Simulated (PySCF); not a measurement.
# As2 (SMILES [As]#[As]): B2PLYP/def2-TZVPPD

What is the vertical electron affinity of As2 at B2PLYP/def2-TZVPPD? The job is set up through a Python script.

The results are computed with PySCF 2.14.0.

5 further runs of the same task are left out: 5 set aside as unsound or not needed. Runs told in other sessions of the task aren't counted.

**What is known from experiment.**

The values describe the free arsenic dimer and come from reference works. For the ground state, X ¹Σg⁺, the compiled equilibrium bond length is 2.103 Å [1] and the compiled harmonic frequency ωe is 429.6 cm⁻¹ [1]. Both refer to the minimum of the potential curve, so a computed bond length and harmonic frequency can be set directly beside them.

The dissociation energy is given as 3.96 eV [1], 91 kcal/mol [3] and 91.6 kcal/mol [4], the last being an old compiled value. The three agree to within 1 kcal/mol, but reference works often draw on the same measurements, so this need not be independent confirmation. The energy is that of breaking the whole triple bond, and the separated atoms have to be computed in their spin-polarised quartet ground state.

The first ionisation potential is compiled as 9.69 eV [2]. It is a difference in total energy between cation and molecule, not an orbital energy.

The enthalpy of formation of the gas from the elements is listed as 53.30 kcal/mol at 0 K [5] and 53.1 kcal/mol at 298.15 K [5]. These are old values and later evaluations are lower, so neither is a sound benchmark. The comparison would also test the description of solid arsenic, the reference state, as much as that of the molecule.

Sources

[1] a printed reference work, on molecular orbitals and spectroscopic parameters of dimers
[2] a printed reference work, on ionic radii, ionisation potentials and electron affinities
[3] a printed reference work, on polar covalent bond energies of small molecules
[4] a printed reference work, on covalent bond energies and electronegativity of elements
[5] a printed reference work, on standard thermochemical data for arsenic and barium compounds

The runs below aren't set against these values.

### 1 The structure to begin with

The species is As2 (2 atoms), meant as a singlet with charge 0. SMILES: `[As]#[As]`. The shape comes from GFN2-xTB, which is rough for such elements, and wasn't checked as a minimum.

Bond lengths: As1–As2 2.094 Å.

### 2 The energy at B2PLYP/def2-TZVPPD

Contents of run.py:

```python
from pyscf import gto, dft, mp

system = gto.M(
    atom='''
As     0.000000     0.000000     0.000000
As     0.000000     0.000000     3.957030
''',
    basis='def2-tzvppd',
    unit='bohr',
    max_memory=1860,
    verbose=3,
)

mf = dft.RKS(system, xc='0.53*HF + 0.47*B88, 0.73*LYP')
mf.conv_tol = 1e-10
mf.grids.level = 5
mf.kernel()
if not mf.converged:
    mf = mf.newton().run(mf.mo_coeff, mf.mo_occ)

pt = mp.MP2(mf, frozen=18).run()
e_tot = mf.e_tot + 0.27 * pt.e_corr
print('PT2 part  %.8f' % (0.27 * pt.e_corr))
print(f'total energy: {e_tot:.8f} hartree')
```

Command:

```console
$ OMP_NUM_THREADS=1 python run.py
```

Output:

```text
converged SCF energy = -4470.85692357599
E(RMP2) = -4471.49605414085  E_corr = -0.639130564861743
E(SCS-RMP2) = -4471.44915550614  E_corr = -0.592231930147914
PT2 part  -0.17256525
total energy: -4471.02948883 hartree
```

It took 9.9 s on 1 thread of Arm Neoverse V2, shared host; peak memory 0.54 GiB.

### 3 The doublet anion

Contents of geometry.xyz:

```xyz
2
As2
As     0.000000     0.000000     0.000000
As     0.000000     0.000000     2.093970
```

Contents of calc.py:

```python
from pyscf import gto, dft, mp

mol = gto.M(
    atom='geometry.xyz',
    max_memory=1860,
    verbose=4,
    basis='def2-tzvppd',
    charge=-1,
    spin=1,
)

mf = dft.UKS(mol)
mf.xc = '0.53*HF + 0.47*B88, 0.73*LYP'
mf.conv_tol = 1e-10
mf.grids.level = 5
mf.kernel()
if not mf.converged:
    mf = mf.newton().run(mf.mo_coeff, mf.mo_occ)

pt = mp.MP2(mf, frozen=18).run()
e_tot = mf.e_tot + 0.27 * pt.e_corr
print('PT2 part  %.8f' % (0.27 * pt.e_corr))
print(f'total energy: {e_tot:.8f} hartree')
```

Command:

```console
$ OMP_NUM_THREADS=1 python calc.py
```

Output:

```text
PySCF version 2.14.0

[INPUT] num. atoms = 2
[INPUT] num. electrons = 67
[INPUT] charge = -1
[INPUT] spin (= nelec alpha-beta = 2S) = 1
[INPUT] symmetry False subgroup None
[INPUT] Mole.unit = angstrom
[INPUT] Symbol           X                Y                Z      unit          X                Y                Z       unit  Magmom
[INPUT]  1 As     0.000000000000   0.000000000000   0.000000000000 AA    0.000000000000   0.000000000000   0.000000000000 Bohr   0.0
[INPUT]  2 As     0.000000000000   0.000000000000   2.093970000000 AA    0.000000000000   0.000000000000   3.957029813056 Bohr   0.0

nuclear repulsion = 275.206417805355
number of shells = 36
number of NR pGTOs = 218
number of NR cGTOs = 108
basis = def2-tzvppd
ecp = {}

******** <class 'pyscf.dft.uks.UKS'> ********
method = UKS
initial guess = minao
damping factor = 0
level_shift factor = 0
DIIS = <class 'pyscf.scf.diis.CDIIS'>
diis_start_cycle = 1
diis_space = 8
diis_damp = 0
SCF conv_tol = 1e-10
SCF conv_tol_grad = None
SCF max_cycles = 50
direct_scf = True
direct_scf_tol = 1e-13
number electrons alpha = 34  beta = 33
XC library pyscf.dft.libxc version 7.0.0
    S. Lehtola, C. Steigemann, M. J.T. Oliveira, and M. A.L. Marques.,  SoftwareX 7, 1–5 (2018)
XC functionals = 0.53*HF + 0.47*B88, 0.73*LYP
    A. D. Becke.,  Phys. Rev. A 38, 3098 (1988)
    C. Lee, W. Yang, and R. G. Parr.,  Phys. Rev. B 37, 785 (1988)
    B. Miehlich, A. Savin, H. Stoll, and H. Preuss.,  Chem. Phys. Lett. 157, 200 (1989)
radial grids:
    Treutler-Ahlrichs [JCP 102, 346 (1995); DOI:10.1063/1.469408] (M4) radial grids

becke partition: Becke, JCP 88, 2547 (1988); DOI:10.1063/1.454033
pruning grids: <function nwchem_prune>
grids dens level: 5
symmetrized grids: False
atomic radii adjust function: <function treutler_atomic_radii_adjust>
small_rho_cutoff = 0
Set gradient conv threshold to 1e-05
tot grids = 89472
init E= -4469.50495148466

[... the frontier-level lines of each cycle are left out ...]



cycle= 1 E= -4470.84774860788  delta_E= -1.34  |g|= 0.262  |ddm|= 1.26
cycle= 2 E= -4470.8688155768  delta_E= -0.0211  |g|= 0.142  |ddm|= 0.553
cycle= 3 E= -4470.87498020089  delta_E= -0.00616  |g|= 0.0129  |ddm|= 0.127
cycle= 4 E= -4470.87511970223  delta_E= -0.00014  |g|= 0.00462  |ddm|= 0.0302
cycle= 5 E= -4470.87514233357  delta_E= -2.26e-05  |g|= 0.00201  |ddm|= 0.00883
cycle= 6 E= -4470.87514483295  delta_E= -2.5e-06  |g|= 0.000608  |ddm|= 0.00298
cycle= 7 E= -4470.87514511727  delta_E= -2.84e-07  |g|= 6.34e-05  |ddm|= 0.00108
cycle= 8 E= -4470.87514512418  delta_E= -6.91e-09  |g|= 6.91e-06  |ddm|= 0.000222
cycle= 9 E= -4470.87514512429  delta_E= -1.07e-10  |g|= 1.26e-06  |ddm|= 2.4e-05
cycle= 10 E= -4470.87514512429  delta_E= -5.46e-12  |g|= 2.21e-07  |ddm|= 5.42e-06
Extra cycle  E= -4470.87514512429  delta_E= 2.73e-12  |g|= 9.77e-08  |ddm|= 7.9e-07
converged SCF energy = -4470.87514512429  <S^2> = 0.75930107  2S+1 = 2.0092795

******** <class 'pyscf.mp.ump2.UMP2'> ********
nocc = (np.int64(16), np.int64(15)), nmo = (90, 90)
frozen orbitals 18
E(UMP2) = -4471.5062676806  E_corr = -0.631122556306746
E(SCS-UMP2) = -4471.45717057481  E_corr = -0.582025450518394
E_corr(same-spin) = -0.202294173518887
E_corr(oppo-spin) = -0.42882838278786
PT2 part  -0.17040309
total energy: -4471.04554821 hartree
```

It took 20 s on 1 thread of Arm Neoverse V2, shared host; peak memory 0.55 GiB.

### 4 Results

At B2PLYP/def2-TZVPPD, 18 core orbitals frozen:

```
                                                               quantity           value
                                              singlet As2: total energy  -4471.02949 Eh
                                  singlet As2: dipole moment (SCF part)          0.00 D
                         singlet As2: HOMO energy (SCF part's orbitals)        -8.08 eV
                         singlet As2: LUMO energy (SCF part's orbitals)        -1.58 eV
                       singlet As2: HOMO–LUMO gap (SCF part's orbitals)         6.50 eV
                                            doublet anion: total energy  -4471.04555 Eh
doublet anion: HOMO energy (SCF part's orbitals) (highest over α and β)         0.58 eV
 doublet anion: LUMO energy (SCF part's orbitals) (lowest over α and β)         4.02 eV
                                                    doublet anion: ⟨S²⟩           0.759
                      vertical electron affinity (to the doublet anion)        0.437 eV
```

In words: At fixed nuclei the extra electron is bound by 0.44 eV (42.2 kJ/mol). The HOMO (doublet anion) lies at positive energy, 0.58 eV, from the functional's self-interaction, a short basis or an electron that isn't bound; only total energies against the neutral tell.
